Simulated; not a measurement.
# O2 (triplet): energies up the ladder

The task, for O2 (triplet): energies up the ladder. Spin multiplicity 3.

Computed with an electronic-structure code (the levels named in each step, unless a step's input says otherwise).

**Experimental background.**

From a printed reference work, textbook, for the gas of O2: rotational constant 1.43765 cm⁻¹.

From “Nickel Site Modification by High-Valence Doping: Effect of Tantalum Impurities on the Alkaline Water Electro-Oxidation by NiO Probed by Operando Raman Spectroscopy”, 2022, pmc:9171717, for a solution of O2 at 300 K: vibrational band 1550 cm⁻¹.

From a printed reference work, monograph, for the gas of O2: ionisation energy 12.3 eV (vertical).

A printed reference work, data compilation reports, for the gas of O2: ionisation energy 12.0697 eV.

How close the calculation comes is told below.

### 1 The system as given

Bond lengths: O1–O2 1.210 Å.

Coordinates:

```xyz
2

O     0.0000    0.0000    0.0000
O     0.0000    0.0000    1.2098
```

### 2 A rough first relaxation, PBE-D4/def2-SVP

This run stands in another session on the same molecule. It ended at:

```xyz
2

O     0.0000    0.0000   -0.0019
O     0.0000    0.0000    1.2117
```

### 3 Relaxation, PBE0-D4/def2-TZVPP

This run stands in another session on the same molecule. It ended at:

```xyz
2

O     0.0000    0.0000    0.0085
O     0.0000    0.0000    1.2013
```

### 4 Frequencies, PBE0-D4/def2-TZVPP

Input file input.yaml:

```yaml
crystal:
  periodic: [false, false, false]
  atoms:
    - { symbol: O, position_ang: [0.0, 0.0, 0.00850467] }
    - { symbol: O, position_ang: [0.0, 0.0, 1.20131533] }
magnetization:
  spin_polarized: true
  initial_magnetization: 2
basis:
  gaussian: { orbitals: def2-TZVPP }
hamiltonian:
  xc: pbe0
  dispersion: d4
phonons: {}
```

Started as:

```bash
> dft run input.yaml --threads 2 --pin off --max-ram 5120MiB --backend cpu --events-out ev --progress --plain --runs-dir out
```

What it wrote, shortened:

```text
Warning: RAYON_NUM_THREADS=2 ignored (pool sized by the plan → 2); use --threads N
[...]
Functional definition: PBE0
[...]
302 factors; their error is unknown
[...]
mean field -4088.11889828 eV, -150.2355984853 hartree, gradient 2.6e-5 eV, S^2 2.009455; 0 other end points of the search recorded, 0 dependent functions left out
[...]
reference -4088.11890914 eV, -150.2355988844 hartree; 9, 7 occupied and 53, 55 virtual orbitals, 302 factors
[...]
302 factors; their error is unknown
[...]
mean field -4088.11889828 eV, -150.2355984853 hartree, gradient 1.3e-6 eV, S^2 2.009455; 0 other end points of the search recorded, 0 dependent functions left out
[...]
reference -4088.11890914 eV, -150.2355988844 hartree; 9, 7 occupied and 53, 55 virtual orbitals, 302 factors
[...]
302 factors; their error is unknown
mean field -4088.11889828 eV, -150.2355984853 hartree, gradient 1.3e-6 eV, S^2 2.009455; 0 other end points of the search recorded, 0 dependent functions left out
[...]
reference -4088.11890914 eV, -150.2355988844 hartree; 9, 7 occupied and 53, 55 virtual orbitals, 302 factors
[...]
302 factors; their error is unknown
[...]
mean field -4088.11889828 eV, -150.2355984853 hartree, gradient 1.3e-6 eV, S^2 2.009455; 0 other end points of the search recorded, 0 dependent functions left out
[...]
reference -4088.11890914 eV, -150.2355988844 hartree; 9, 7 occupied and 53, 55 virtual orbitals, 302 factors
[...]
302 factors; their error is unknown
mean field -4088.11889828 eV, -150.2355984853 hartree, gradient 1.3e-6 eV, S^2 2.009455; 0 other end points of the search recorded, 0 dependent functions left out
[...]
reference -4088.11890914 eV, -150.2355988844 hartree; 9, 7 occupied and 53, 55 virtual orbitals, 302 factors
[...]
302 factors; their error is unknown
mean field -4088.11862713 eV, -150.2355885206 hartree, gradient 1.0e-6 eV, S^2 2.009414; 0 other end points of the search recorded, 0 dependent functions left out
[...]
reference -4088.11863799 eV, -150.2355889196 hartree; 9, 7 occupied and 53, 55 virtual orbitals, 302 factors
[...]
302 factors; their error is unknown
mean field -4088.11862948 eV, -150.2355886070 hartree, gradient 8.6e-7 eV, S^2 2.009496; 0 other end points of the search recorded, 0 dependent functions left out
[...]
reference -4088.11864034 eV, -150.2355890061 hartree; 9, 7 occupied and 53, 55 virtual orbitals, 302 factors
Total energy: -4088.12502641 eV, -150.2358236898 hartree
Atom 0 at     0.000000     0.000000     0.008505 Å, force     0.000000    -0.000000     0.000190 eV/Å
Atom 1 at     0.000000     0.000000     1.201315 Å, force    -0.000000     0.000000    -0.000190 eV/Å
Dipole moment:    -0.000000    -0.000000    -0.000000 e Å
Vibrations: 1713.74 cm⁻¹, zero-point energy 0.106238 eV
```

Run time: 3.4 s. Hardware: 2 threads of Arm Neoverse N1, shared host; peak memory 0.095 GiB.

Harmonic frequencies (cm⁻¹; negative: imaginary): 1714.

### 5 Single point, PBE-D4/def2-TZVPP

input.yaml, as its differences from that of step 4:

```diff
@@ -11,4 +11,3 @@
 hamiltonian:
-  xc: pbe0
+  xc: pbe
   dispersion: d4
-phonons: {}
```

Started as:

```bash
> dft run input.yaml --threads 2 --pin off --max-ram 5120MiB --backend cpu --events-out ev --progress --plain --runs-dir out
```

What it wrote:

```text
Warning: RAYON_NUM_THREADS=2 ignored (pool sized by the plan → 2); use --threads N
Engine: dft, aarch64-unknown-linux-gnu
Functional definition: PBE
  parameter kappa = 0.804
  parameter beta = 0.06672455060314922
  exchange = pbe_x(kappa = kappa, mu = beta*pi^2/3)
  correlation = pbe_c(beta = beta)
302 factors; their error is unknown
mean field evaluation 1: about -4087.7588 eV, gradient 1.5e1 eV
mean field evaluation 2: about -4087.8461 eV, gradient 1.4e1 eV
mean field evaluation 4: about -4088.4575 eV, gradient 2.9e-1 eV
mean field evaluation 8: about -4088.4551 eV, gradient 1.5e-3 eV
mean field -4088.45514319 eV, -150.2479552577 hartree, gradient 2.6e-6 eV, S^2 2.004214; 0 other end points of the search recorded, 0 dependent functions left out
reference -4088.45515848 eV, -150.2479558197 hartree; 9, 7 occupied and 53, 55 virtual orbitals, 302 factors
Total energy: -4088.46274591 eV, -150.2482346526 hartree
```

Wall time 0.55 s (2 threads of Arm Neoverse N1, shared host); peak memory 0.082 GiB.

### 6 Single point, r2SCAN-D4/def2-TZVPP

input.yaml, as its differences from that of step 5:

```diff
@@ -11,3 +11,3 @@
 hamiltonian:
-  xc: pbe
+  xc: r2scan
   dispersion: d4
```

Started as:

```bash
> dft run input.yaml --threads 2 --pin off --max-ram 5120MiB --backend cpu --events-out ev --progress --plain --runs-dir out
```

What it wrote:

```text
Warning: RAYON_NUM_THREADS=2 ignored (pool sized by the plan → 2); use --threads N
[... 1 set-up line as earlier in the session ...]
Functional definition: r2SCAN
  parameter k0 = 0.174
  parameter k1 = 0.065
  parameter a1 = 4.9479
  exchange = r2scan_x(k0 = k0, k1 = k1, a1 = a1)
  correlation = r2scan_c
302 factors; their error is unknown
mean field evaluation 1: about -4089.9722 eV, gradient 1.4e1 eV
mean field evaluation 2: about -4090.2503 eV, gradient 9.6e0 eV
mean field evaluation 4: about -4090.5211 eV, gradient 4.2e-1 eV
mean field evaluation 8: about -4090.5206 eV, gradient 1.8e-3 eV
mean field -4090.52057674 eV, -150.3238585407 hartree, gradient 3.6e-5 eV, S^2 2.009675; 0 other end points of the search recorded, 0 dependent functions left out
reference -4090.52058027 eV, -150.3238586705 hartree; 9, 7 occupied and 53, 55 virtual orbitals, 302 factors
Total energy: -4090.52231014 eV, -150.3239222421 hartree
```

Run time: 1.5 s. Hardware: 2 threads of Arm Neoverse N1, shared host; peak memory 0.099 GiB.

### 7 Single point, B3LYP-D4/def2-TZVPP

input.yaml, as its differences from that of step 6:

```diff
@@ -11,3 +11,3 @@
 hamiltonian:
-  xc: r2scan
+  xc: { name: B3LYP }
   dispersion: d4
```

Started as:

```bash
> dft run input.yaml --threads 2 --pin off --max-ram 5120MiB --backend cpu --events-out ev --progress --plain --runs-dir out
```

What it wrote:

```text
Warning: RAYON_NUM_THREADS=2 ignored (pool sized by the plan → 2); use --threads N
[... 1 set-up line as earlier in the session ...]
Functional definition: B3LYP
  parameter a0 = 0.2
  parameter ax = 0.72
  parameter ac = 0.81
  exchange = (1 - a0 - ax)*slater_x + ax*b88_x + a0*exact_x
  correlation = (1 - ac)*vwn_rpa_c + ac*lyp_c
302 factors; their error is unknown
mean field evaluation 1: about -4091.8025 eV, gradient 1.3e1 eV
mean field evaluation 2: about -4092.0788 eV, gradient 8.6e0 eV
mean field evaluation 4: about -4092.2938 eV, gradient 2.9e-1 eV
mean field evaluation 8: about -4092.3084 eV, gradient 9.0e-4 eV
mean field -4092.30838614 eV, -150.3895593242 hartree, gradient 2.1e-5 eV, S^2 2.008722; 0 other end points of the search recorded, 0 dependent functions left out
reference -4092.30851721 eV, -150.3895641412 hartree; 9, 7 occupied and 53, 55 virtual orbitals, 302 factors
Total energy: -4092.32075319 eV, -150.3900138051 hartree
```

It took 0.62 s on 2 threads of Arm Neoverse N1, shared host; peak memory 0.087 GiB.

### 8 Single point, wB97M-V/def2-TZVPP

input.yaml, as its differences from that of step 7:

```diff
@@ -11,3 +11,2 @@
 hamiltonian:
-  xc: { name: B3LYP }
-  dispersion: d4
+  xc: { name: wB97M-V }
```

Started as:

```bash
> dft run input.yaml --threads 2 --pin off --max-ram 5120MiB --backend cpu --events-out ev --progress --plain --runs-dir out
```

What it wrote, shortened:

```text
Warning: RAYON_NUM_THREADS=2 ignored (pool sized by the plan → 2); use --threads N
[...]
Functional definition: wB97M-V
[...]
  gx(w, u) = 1 - cx + cx01*u + cx10*w
  gss(w, u) = css00 + css04*u^4 + css10*w + css20*w^2 + css43*w^4*u^3
  gos(w, u) = cos00 + cos10*w + (cos20 + cos21*u)*w^2 + (cos60 + cos61*u)*w^6
[...]
      + integral(e_c_pw_mod_opposite_spin*gos(b97_w_opposite, b97_u_opposite)) + vv10(b, c)
302 factors; their error is unknown
54 factors; integrals over basis functions are off by at most 1.1e-4 eV
[...]
mean field -4091.24852019 eV, -150.3506099692 hartree, gradient 2.0e-5 eV, S^2 2.007737; 0 other end points of the search recorded, 0 dependent functions left out
reference -4091.24853577 eV, -150.3506105416 hartree; 9, 7 occupied and 53, 55 virtual orbitals, 302 factors
Total energy: -4091.24853577 eV, -150.3506105416 hartree
```

It took 1.7 s on 2 threads of Arm Neoverse N1, shared host; peak memory 0.13 GiB.

### 9 Single point, B2PLYP/def2-TZVPP

input.yaml, as its differences from that of step 8:

```diff
@@ -11,2 +11,2 @@
 hamiltonian:
-  xc: { name: wB97M-V }
+  xc: { name: B2PLYP }
```

Started as:

```bash
> dft run input.yaml --threads 2 --pin off --max-ram 5120MiB --backend cpu --events-out ev --progress --plain --runs-dir out
```

What it wrote, shortened:

```text
Warning: RAYON_NUM_THREADS=2 ignored (pool sized by the plan → 2); use --threads N
[...]
Functional definition: B2PLYP
[...]
413 factors; integrals over basis functions are off by at most 1.1e-3 eV
[...]
mean field -4085.95116239 eV, -150.1559356605 hartree, gradient 9.8e-7 eV, S^2 2.019708; 0 other end points of the search recorded, 0 dependent functions left out
2 core orbitals not correlated: weight in the atoms' cores, before any rotation towards them, 1.000 or more for the frozen orbitals, at most 0.000 for the correlated occupied ones
reference -4085.95124318 eV, -150.1559386296 hartree; 7, 5 occupied and 53, 55 virtual orbitals, 413 factors
second order -14.33865105 eV of doubles, -0.00000000 eV of singles
Total energy: -4089.82267896 eV, -150.2982112705 hartree
```

It took 0.83 s on 2 threads of Arm Neoverse N1, shared host; peak memory 0.09 GiB.

### 10 Single point, LDA/def2-TZVPP

input.yaml, as its differences from that of step 9:

```diff
@@ -11,2 +11,2 @@
 hamiltonian:
-  xc: { name: B2PLYP }
+  xc: lda
```

Started as:

```bash
> dft run input.yaml --threads 2 --pin off --max-ram 5120MiB --backend cpu --events-out ev --progress --plain --runs-dir out
```

What it wrote:

```text
Warning: RAYON_NUM_THREADS=2 ignored (pool sized by the plan → 2); use --threads N
[... 1 set-up line as earlier in the session ...]
Functional definition: SPW92
  exchange = slater_x
  correlation = pw_c
302 factors; their error is unknown
mean field evaluation 1: about -4062.6902 eV, gradient 1.5e1 eV
mean field evaluation 2: about -4062.7403 eV, gradient 1.4e1 eV
mean field evaluation 4: about -4063.3334 eV, gradient 2.4e-1 eV
mean field evaluation 8: about -4063.3306 eV, gradient 9.7e-4 eV
mean field -4063.33062643 eV, -149.3246462968 hartree, gradient 2.7e-6 eV, S^2 2.003538; 0 other end points of the search recorded, 0 dependent functions left out
reference -4063.33064075 eV, -149.3246468232 hartree; 9, 7 occupied and 53, 55 virtual orbitals, 302 factors
Total energy: -4063.33064075 eV, -149.3246468232 hartree
```

Run time: 0.34 s. Hardware: 2 threads of Arm Neoverse N1, shared host; peak memory 0.076 GiB.

### 11 Single point, PBE0-D4/def2-SVP

input.yaml, as its differences from that of step 10:

```diff
@@ -9,4 +9,5 @@
 basis:
-  gaussian: { orbitals: def2-TZVPP }
+  gaussian: { orbitals: def2-SVP }
 hamiltonian:
-  xc: lda
+  xc: pbe0
+  dispersion: d4
```

Started as:

```bash
> dft run input.yaml --threads 2 --pin off --max-ram 5120MiB --backend cpu --events-out ev --progress --plain --runs-dir out
```

What it wrote:

```text
Warning: RAYON_NUM_THREADS=2 ignored (pool sized by the plan → 2); use --threads N
[... 2 set-up lines as earlier in the session ...]
  parameter a = 0.25
[... 2 set-up lines as earlier in the session ...]
  exchange = (1 - a)*pbe_x(kappa = kappa, mu = beta*pi^2/3) + a*exact_x
[... 1 set-up line as earlier in the session ...]
259 factors; integrals over basis functions are off by at most 1.1e-3 eV
mean field evaluation 1: about -4082.8173 eV, gradient 9.7e0 eV
mean field evaluation 2: about -4083.0822 eV, gradient 3.7e0 eV
mean field evaluation 4: about -4083.1281 eV, gradient 2.2e-1 eV
mean field evaluation 8: about -4083.1310 eV, gradient 6.1e-4 eV
mean field -4083.13097678 eV, -150.0522957511 hartree, gradient 5.4e-6 eV, S^2 2.007069; 0 other end points of the search recorded, 0 dependent functions left out
reference -4083.13098269 eV, -150.0522959683 hartree; 9, 7 occupied and 19, 21 virtual orbitals, 259 factors
Total energy: -4083.13709996 eV, -150.0525207737 hartree
```

It took 0.35 s on 2 threads of Arm Neoverse N1, shared host; peak memory 0.073 GiB.

### 12 Single point, PBE-D4/def2-SVP

input.yaml, as its differences from that of step 11:

```diff
@@ -11,3 +11,3 @@
 hamiltonian:
-  xc: pbe0
+  xc: pbe
   dispersion: d4
```

Started as:

```bash
> dft run input.yaml --threads 2 --pin off --max-ram 5120MiB --backend cpu --events-out ev --progress --plain --runs-dir out
```

What it wrote, shortened:

```text
Warning: RAYON_NUM_THREADS=2 ignored (pool sized by the plan → 2); use --threads N
[... 6 set-up lines as earlier in the session ...]
286 factors; their error is unknown
mean field evaluation 1: about -4082.9911 eV, gradient 1.2e1 eV
mean field evaluation 2: about -4083.2270 eV, gradient 8.5e0 eV
mean field evaluation 4: about -4083.4873 eV, gradient 1.3e-1 eV
mean field evaluation 8: about -4083.4805 eV, gradient 4.0e-3 eV
mean field -4083.48049252 eV, -150.0651402176 hartree, gradient 4.1e-6 eV, S^2 2.003065; 0 other end points of the search recorded, 0 dependent functions left out
reference -4083.48050048 eV, -150.0651405100 hartree; 9, 7 occupied and 19, 21 virtual orbitals, 286 factors
Total energy: -4083.48808790 eV, -150.0654193428 hartree
```

Run time: 0.36 s. Hardware: 2 threads of Arm Neoverse N1, shared host; peak memory 0.073 GiB.

### 13 Single point, CCSD(T)/def2-TZVPP

input.yaml, as its differences from that of step 12:

```diff
@@ -9,5 +9,6 @@
 basis:
-  gaussian: { orbitals: def2-SVP }
-hamiltonian:
-  xc: pbe
-  dispersion: d4
+  gaussian: { orbitals: def2-TZVPP }
+correlation:
+  method: ccsd_t
+scf:
+  omitted_lower_state_checks: [cluster_reference]
```

Started as:

```bash
> dft run input.yaml --threads 2 --pin off --max-ram 5120MiB --backend cpu --events-out ev --progress --plain --runs-dir out
```

What it wrote, shortened:

```text
Warning: RAYON_NUM_THREADS=2 ignored (pool sized by the plan → 2); use --threads N
[...]
Functional definition: HF
[...]
413 factors; integrals over basis functions are off by at most 1.1e-3 eV
[...]
mean field -4073.14919517 eV, -149.6854720429 hartree, gradient 2.2e-6 eV, S^2 2.044171; 2 other end points of the search recorded, 0 dependent functions left out
2 core orbitals not correlated: weight in the atoms' cores, before any rotation towards them, 1.000 or more for the frozen orbitals, at most 0.000 for the correlated occupied ones
reference -4073.14919517 eV, -149.6854720429 hartree; 7, 5 occupied and 53, 55 virtual orbitals, 413 factors
second order -11.66403643 eV of doubles, -0.00000000 eV of singles
cycle   1  -11.30949940 eV  change    3.5e-1 eV  update   8.0e-2
[...]
cycle   8  -11.74978877 eV  change   -8.6e-6 eV  update   8.8e-6
perturbative correction -0.46512774 eV, -0.0170931291 hartree
Total energy: -4085.36411168 eV, -150.1343619451 hartree
Checks for a lower state left out: cluster_reference
```

Wall time 1.6 s (2 threads of Arm Neoverse N1, shared host); peak memory 0.18 GiB.

### 14 Single point, CCSD(T)/def2-QZVPP

input.yaml, as its differences from that of step 13:

```diff
@@ -9,3 +9,3 @@
 basis:
-  gaussian: { orbitals: def2-TZVPP }
+  gaussian: { orbitals: def2-QZVPP.json }
 correlation:
```

Started as:

```bash
> dft run input.yaml --threads 2 --pin off --max-ram 5120MiB --backend cpu --events-out ev --progress --plain --runs-dir out
```

What it wrote, shortened:

```text
Warning: RAYON_NUM_THREADS=2 ignored (pool sized by the plan → 2); use --threads N
[...]
[... 1 set-up line as earlier in the session ...]
[...]
739 factors; integrals over basis functions are off by at most 1.2e-3 eV
[...]
mean field -4073.33017951 eV, -149.6921230947 hartree, gradient 2.9e-6 eV, S^2 2.046326; 2 other end points of the search recorded, 0 dependent functions left out
2 core orbitals not correlated: weight in the atoms' cores, before any rotation towards them, 1.000 or more for the frozen orbitals, at most 0.000 for the correlated occupied ones
reference -4073.33017951 eV, -149.6921230947 hartree; 7, 5 occupied and 105, 107 virtual orbitals, 739 factors
second order -12.59976370 eV of doubles, -0.00000000 eV of singles
cycle   1  -12.12859749 eV  change    4.7e-1 eV  update   8.2e-2
[...]
cycle   9  -12.58764581 eV  change    4.8e-6 eV  update   2.9e-6
perturbative correction -0.53368970 eV, -0.0196127346 hartree
Total energy: -4086.45151501 eV, -150.1743232805 hartree
Checks for a lower state left out: cluster_reference
```

It took 8.6 s on 2 threads of Arm Neoverse N1, shared host; peak memory 0.71 GiB.

### 15 Extrapolation to the basis-set limit

CCSD(T)/CBS estimate, frozen core: CCSD(T) correlation extrapolated, from def2-TZVPP and def2-QZVPP: mean field -4073.3551 eV, total -4087.1479 eV. The exponents are 7.88 (mean field) and 2.97 (correlation).

### 16 The cation of multiplicity 2 at the same geometry, PBE0-D4/def2-TZVPP

Input file input.yaml:

```yaml
crystal:
  periodic: [false, false, false]
  atoms:
    - { symbol: O, position_ang: [0.0, 0.0, 0.00850467] }
    - { symbol: O, position_ang: [0.0, 0.0, 1.20131533] }
magnetization:
  spin_polarized: true
  initial_magnetization: 1
total_charge: 1
basis:
  gaussian: { orbitals: def2-TZVPP }
hamiltonian:
  xc: pbe0
  dispersion: d4
```

Started as:

```bash
> dft run input.yaml --threads 2 --pin off --max-ram 5120MiB --backend cpu --events-out ev --progress --plain --runs-dir out
```

What it wrote, shortened:

```text
Warning: RAYON_NUM_THREADS=2 ignored (pool sized by the plan → 2); use --threads N
[... 7 set-up lines as earlier in the session ...]
302 factors; their error is unknown
mean field evaluation 1: about -4074.2411 eV, gradient 1.9e1 eV
mean field evaluation 2: about -4074.9644 eV, gradient 1.0e1 eV
mean field evaluation 4: about -4075.2562 eV, gradient 1.5e-1 eV
mean field evaluation 8: about -4075.2713 eV, gradient 1.6e-3 eV
mean field evaluation 16: about -4075.2045 eV, gradient 8.2e-1 eV
mean field -4075.27134515 eV, -149.7634596161 hartree, gradient 8.3e-6 eV, S^2 0.753283; 1 other end points of the search recorded, 0 dependent functions left out
reference -4075.27135432 eV, -149.7634599531 hartree; 8, 7 occupied and 54, 55 virtual orbitals, 302 factors
Total energy: -4075.27533411 eV, -149.7636062079 hartree
```

Wall time 0.96 s (2 threads of Arm Neoverse N1, shared host); peak memory 0.087 GiB.

### 17 The cation of multiplicity 2 at the same geometry, PBE-D4/def2-TZVPP

input.yaml, as its differences from that of step 16:

```diff
@@ -12,3 +12,3 @@
 hamiltonian:
-  xc: pbe0
+  xc: pbe
   dispersion: d4
```

Started as:

```bash
> dft run input.yaml --threads 2 --pin off --max-ram 5120MiB --backend cpu --events-out ev --progress --plain --runs-dir out
```

What it wrote, shortened:

```text
Warning: RAYON_NUM_THREADS=2 ignored (pool sized by the plan → 2); use --threads N
[... 6 set-up lines as earlier in the session ...]
302 factors; their error is unknown
mean field evaluation 1: about -4074.1095 eV, gradient 2.6e1 eV
mean field evaluation 2: about -4074.9571 eV, gradient 1.9e1 eV
mean field evaluation 4: about -4076.0449 eV, gradient 2.2e-1 eV
mean field evaluation 8: about -4076.0402 eV, gradient 1.3e-3 eV
mean field evaluation 16: about -4076.0501 eV, gradient 8.1e-2 eV
mean field -4076.04024740 eV, -149.7917162528 hartree, gradient 6.5e-6 eV, S^2 0.751458; 3 other end points of the search recorded, 0 dependent functions left out
reference -4076.04025938 eV, -149.7917166930 hartree; 8, 7 occupied and 54, 55 virtual orbitals, 302 factors
Total energy: -4076.04519564 eV, -149.7918980971 hartree
```

Wall time 0.78 s (2 threads of Arm Neoverse N1, shared host); peak memory 0.082 GiB.

### 18 The cation of multiplicity 2 at the same geometry, r2SCAN-D4/def2-TZVPP

input.yaml, as its differences from that of step 17:

```diff
@@ -12,3 +12,3 @@
 hamiltonian:
-  xc: pbe
+  xc: r2scan
   dispersion: d4
```

Started as:

```bash
> dft run input.yaml --threads 2 --pin off --max-ram 5120MiB --backend cpu --events-out ev --progress --plain --runs-dir out
```

What it wrote, shortened:

```text
Warning: RAYON_NUM_THREADS=2 ignored (pool sized by the plan → 2); use --threads N
[... 7 set-up lines as earlier in the session ...]
302 factors; their error is unknown
mean field evaluation 1: about -4076.3479 eV, gradient 2.2e1 eV
mean field evaluation 2: about -4077.2490 eV, gradient 1.4e1 eV
mean field evaluation 4: about -4077.7476 eV, gradient 2.1e-1 eV
mean field evaluation 8: about -4077.7428 eV, gradient 5.7e-3 eV
mean field evaluation 16: about -4077.5682 eV, gradient 8.4e0 eV
mean field -4077.74275178 eV, -149.8542821348 hartree, gradient 8.2e-6 eV, S^2 0.753209; 2 other end points of the search recorded, 0 dependent functions left out
reference -4077.74275534 eV, -149.8542822654 hartree; 8, 7 occupied and 54, 55 virtual orbitals, 302 factors
Total energy: -4077.74388077 eV, -149.8543236241 hartree
```

It took 2 s on 2 threads of Arm Neoverse N1, shared host; peak memory 0.098 GiB.

(Part 1 of 2 ends here.)
